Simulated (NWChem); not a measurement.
# One shape, several levels: CH3 (methyl radical)

Aim: a comparison of 6 runs (UHF/3-21G, UHF/cc-pVTZ, UB3LYP/6-31G*, UMP2/cc-pVDZ, UMP2/6-311+G**, UCCSD/cc-pVTZ) of CH3 (methyl radical). 

The results are computed with NWChem 7.3.0.

**What is known from experiment.**

The values concern the free radical, except for two hyperfine splittings taken in condensed surroundings.

The adiabatic ionisation energy from ZEKE photoelectron spectroscopy of the gas-phase radical is 9.8380 ± 0.0004 eV, as compiled in [4]. Other reference works give 9.843 eV [5] and 9.84 eV [6] for the first ionisation energy.

The compiled electron affinity is 0.08 ± 0.03 eV [1]. Photoelectron imaging at 3.5 eV of a fragment from photodissociated pyruvate anions gave an adiabatic value of about 0.1 eV; the fragment was identified as CH₃⁻ with the help of a molecular dynamics simulation [2]. This is a consistency check rather than a finer measurement.

The compiled enthalpy of formation at 298 K is 145.7 kJ/mol [7] or 146.7 kJ/mol [8], and a standard value of 145.7 kJ/mol also appears in [9]. At 0 K it is 150.0 kJ/mol [8], the more direct counterpart of a calculation without thermal terms. At 298.16 K the gas has a compiled heat capacity Cp of 9.25 cal/(mol K) and an entropy of 46.38 cal/(mol K) [3].

The compiled H₂C–H dissociation energy is 462 kJ/mol [5], which matches a bond enthalpy near 298 K. A static well depth lies higher by roughly 30 kJ/mol, mainly because the radical loses zero-point energy when the bond breaks.

The radical is planar, with H–C–H angles of 120° [11]. Compiled C–H lengths are 1.074 Å [5], 1.079 Å [11] and 1.091 Å [10]. The last is unusually long against the accepted length of about 1.08 Å, and the other two are not a test at the level of a few thousandths of an ångström.

The isotropic ¹³C coupling, measured by EPR in liquid solution, is 3.85 mT as compiled in [13]. Out-of-plane vibration mixes carbon s character into the singly occupied orbital, so a calculation at the fixed planar geometry should fall below this value.

For CD₃, made by 248 nm photolysis of CD₃CN in a frozen ionic liquid at 50 K, the line separation is 3.3 G, against a quoted literature value of 3.4 G; the lines overlap the signal of another radical [12]. A calculated proton coupling must be divided by about 6.5 before its magnitude is compared.

Sources

[1] a printed reference work, on electron affinities of molecules and radicals
[2] "Photochemistry of the pyruvate anion produces CO2, CO, CH3–, CH3, and a low energy electron" (2022, doi:10.1038/s41467-022-28582-4)
[3] a printed reference work, on ab initio thermochemistry of hydrogen abstraction reactions
[4] a printed reference work, on photoelectron spectroscopy and thermochemistry of reactive organic molecules
[5] a printed reference work, on structure and properties of AH3 type molecules
[6] a printed reference work, on gas-phase proton affinities and ionisation energies
[7] a printed reference work, on hydrocarbon photochemistry in outer planet atmospheres
[8] a printed reference work, on gas-phase enthalpies of formation of atmospheric species
[9] a printed reference work, on standard thermodynamic properties of chemical substances
[10] a printed reference work, on fitting interatomic potentials for hydrocarbons
[11] a printed reference work, on INDO calculated versus experimental small molecule geometries
[12] "EPR Study of Radicals in Irradiated Ionic Liquids and Implications for the Radiation Stability of Ionic Liquid-Based Extraction Systems" (2007, arXiv:physics/0703027)
[13] a printed reference work, on EPR hyperfine couplings of sigma-type organic radicals

The runs below aren't set against these values.

### 1 The system as given

CH3: 4 atoms, total charge 0, spin state doublet. As SMILES, `[CH3]`. Geometry: relaxed at PBE0-D4/def2-TZVP.

Bond lengths: C1–H2 1.080 Å, C1–H3 1.080 Å, C1–H4 1.080 Å. Angles: H2–C1–H3 120.0°, H2–C1–H4 120.0°, H3–C1–H4 120.0°.

### 2 Energy and gradient at UHF/3-21G (run 1)

mol.nw reads:

```
start mol
title "CH3 gradient"
memory stack 880 mb heap 220 mb global 1100 mb
charge 0

geometry units angstrom noautosym nocenter noautoz
  C      0.000000     0.000000     0.000000
  H      0.091200     0.901900     0.587200
  H     -0.883200    -0.167600    -0.598700
  H      0.792000    -0.734300     0.011400
end

basis spherical bse
  * library 3-21G
end

scf
  doublet
  uhf
  thresh 1e-08
  maxiter 80
  print low
end

task scf gradient
```

Started as:

```console
$ nwchem mol.nw > mol.out
```

Output:

```text
[...]
  functions       =    15
[...]
  wavefunction    = UHF
[...]
         Total SCF energy =    -39.342459848412
      One electron energy =    -71.249008361887
      Two electron energy =     22.238962434825
 Nuclear repulsion energy =      9.667586078650
                       Sz =      0.5000
                 Sz(Sz+1) =      0.7500
                      S^2 =      0.7624
[...]
                         UHF ENERGY GRADIENTS
    atom               coordinates                        gradient
                 x          y          z           x          y          z
   1 C       0.000000   0.000000   0.000000    0.000001   0.000013   0.000010
   2 H       0.172343   1.704344   1.109647    0.000523   0.005212   0.003391
   3 H      -1.669006  -0.316718  -1.131379   -0.005108  -0.000970  -0.003463
   4 H       1.496663  -1.387626   0.021543    0.004584  -0.004255   0.000063
 Task  times  cpu:        0.1s     wall:        0.1s
 Total times  cpu:        0.1s     wall:        0.1s
```

Wall time 0.66 s (1 thread of Intel Xeon 6975P-C (Granite Rapids), shared host); peak memory 0.099 GiB.

### 3 Energy and gradient at UHF/cc-pVTZ (run 2)

ch3.xyz reads:

```xyz
4

C      0.000000     0.000000     0.000000
H      0.091200     0.901900     0.587200
H     -0.883200    -0.167600    -0.598700
H      0.792000    -0.734300     0.011400
```

ch3.nw reads:

```
start ch3
memory 2200 mb

geometry units angstroms noautosym nocenter noautoz
  load format xyz ch3.xyz
end

basis "ao basis" spherical bse
  * library cc-pVTZ
end

scf
  doublet
  uhf
  thresh 1e-08
  maxiter 80
  print low
end

task scf gradient
```

Started as:

```console
$ nwchem ch3.nw > ch3.out
```

Output:

```text
[...]
  functions       =    72
[...]
  wavefunction    = UHF
[...]
         Total SCF energy =    -39.577436149163
      One electron energy =    -71.569315904340
      Two electron energy =     22.324293676527
 Nuclear repulsion energy =      9.667586078650
                       Sz =      0.5000
                 Sz(Sz+1) =      0.7500
                      S^2 =      0.7618
[...]
                         UHF ENERGY GRADIENTS
    atom               coordinates                        gradient
                 x          y          z           x          y          z
   1 C       0.000000   0.000000   0.000000    0.000001   0.000013   0.000010
   2 H       0.172343   1.704344   1.109647    0.000554   0.005510   0.003585
   3 H      -1.669006  -0.316718  -1.131379   -0.005400  -0.001025  -0.003661
   4 H       1.496663  -1.387626   0.021543    0.004845  -0.004497   0.000067
 Task  times  cpu:        4.5s     wall:        4.5s
 Total times  cpu:        4.6s     wall:        4.6s
```

Run time: 5.4 s. Hardware: 1 thread of Intel Xeon 6975P-C (Granite Rapids), shared host; peak memory 0.11 GiB.

Runs 3 to 5 aren't shown in full; the table further down has their settings and results.

### 4 The energy at UCCSD/cc-pVTZ (run 6)

m1.nw reads:

```
start m1
memory total 2200 mb
charge 0
geometry units angstroms noautosym nocenter noautoz
 C     0.000000    0.000000    0.000000
 H     0.091200    0.901900    0.587200
 H    -0.883200   -0.167600   -0.598700
 H     0.792000   -0.734300    0.011400
end
basis spherical bse
 * library cc-pVTZ
end
scf
 nopen 1
 uhf
 thresh 1e-08
 maxiter 80
 noprint "final vectors analysis"
end
tce
 scf
 ccsd
 freeze core 1
 maxiter 60
end
task tce
```

Started as:

```console
$ nwchem m1.nw > m1.out
```

Output:

```text
[...]
  functions       =    72
[...]
  wavefunction    = UHF
[...]
         Total SCF energy =    -39.577436149163
      One electron energy =    -71.569315904340
      Two electron energy =     22.324293676527
 Nuclear repulsion energy =      9.667586078650
                       Sz =      0.5000
                 Sz(Sz+1) =      0.7500
                      S^2 =      0.7618
[...]
         Wavefunction type : Unrestricted Hartree-Fock
          No. of electrons :     9
[...]
         Spin multiplicity : doublet
[...]
 CCSD total energy / hartree       =       -39.756247456817540
[...]
```

Run time: 15 s. Hardware: 1 thread of Intel Xeon 6975P-C (Granite Rapids), shared host; peak memory 0.9 GiB.

### 5 Overview of the runs

| run | level | iteration cap | module | energy (Eh) | ⟨S²⟩ | largest force (eV/Å) | wall time |
| --- | --- | --- | --- | --- | --- | --- | --- |
| 1 | UHF/3-21G | 80 | scf | -39.342460 | 0.762 | 0.322 | 0.66 s |
| 2 | UHF/cc-pVTZ | 80 | scf | -39.577436 | 0.762 | 0.340 | 5.4 s |
| 3 | UB3LYP/6-31G* (spherical functions) | 100 | dft | -39.837502 | 0.754 | 0.101 | 3.3 s |
| 4 | UMP2/cc-pVDZ | 80 | mp2 | -39.690451 | 0.761 | 0.365 | 2.1 s |
| 5 | UMP2/6-311+G** | 80 | mp2 | -39.708526 | 0.761 | 0.026 | 2.7 s |
| 6 | UCCSD/cc-pVTZ | 80 | tce | -39.756247 | 0.762 | – | 15 s |

### 6 What came out

```
                                         quantity         value
                              run 6: total energy  -39.75625 Eh
run 6: correlation energy (1 core orbital frozen)    -178.8 mEh
         run 6: ⟨S²⟩ of the reference determinant         0.762
```

All runs together took 29 s, the longest 15 s.
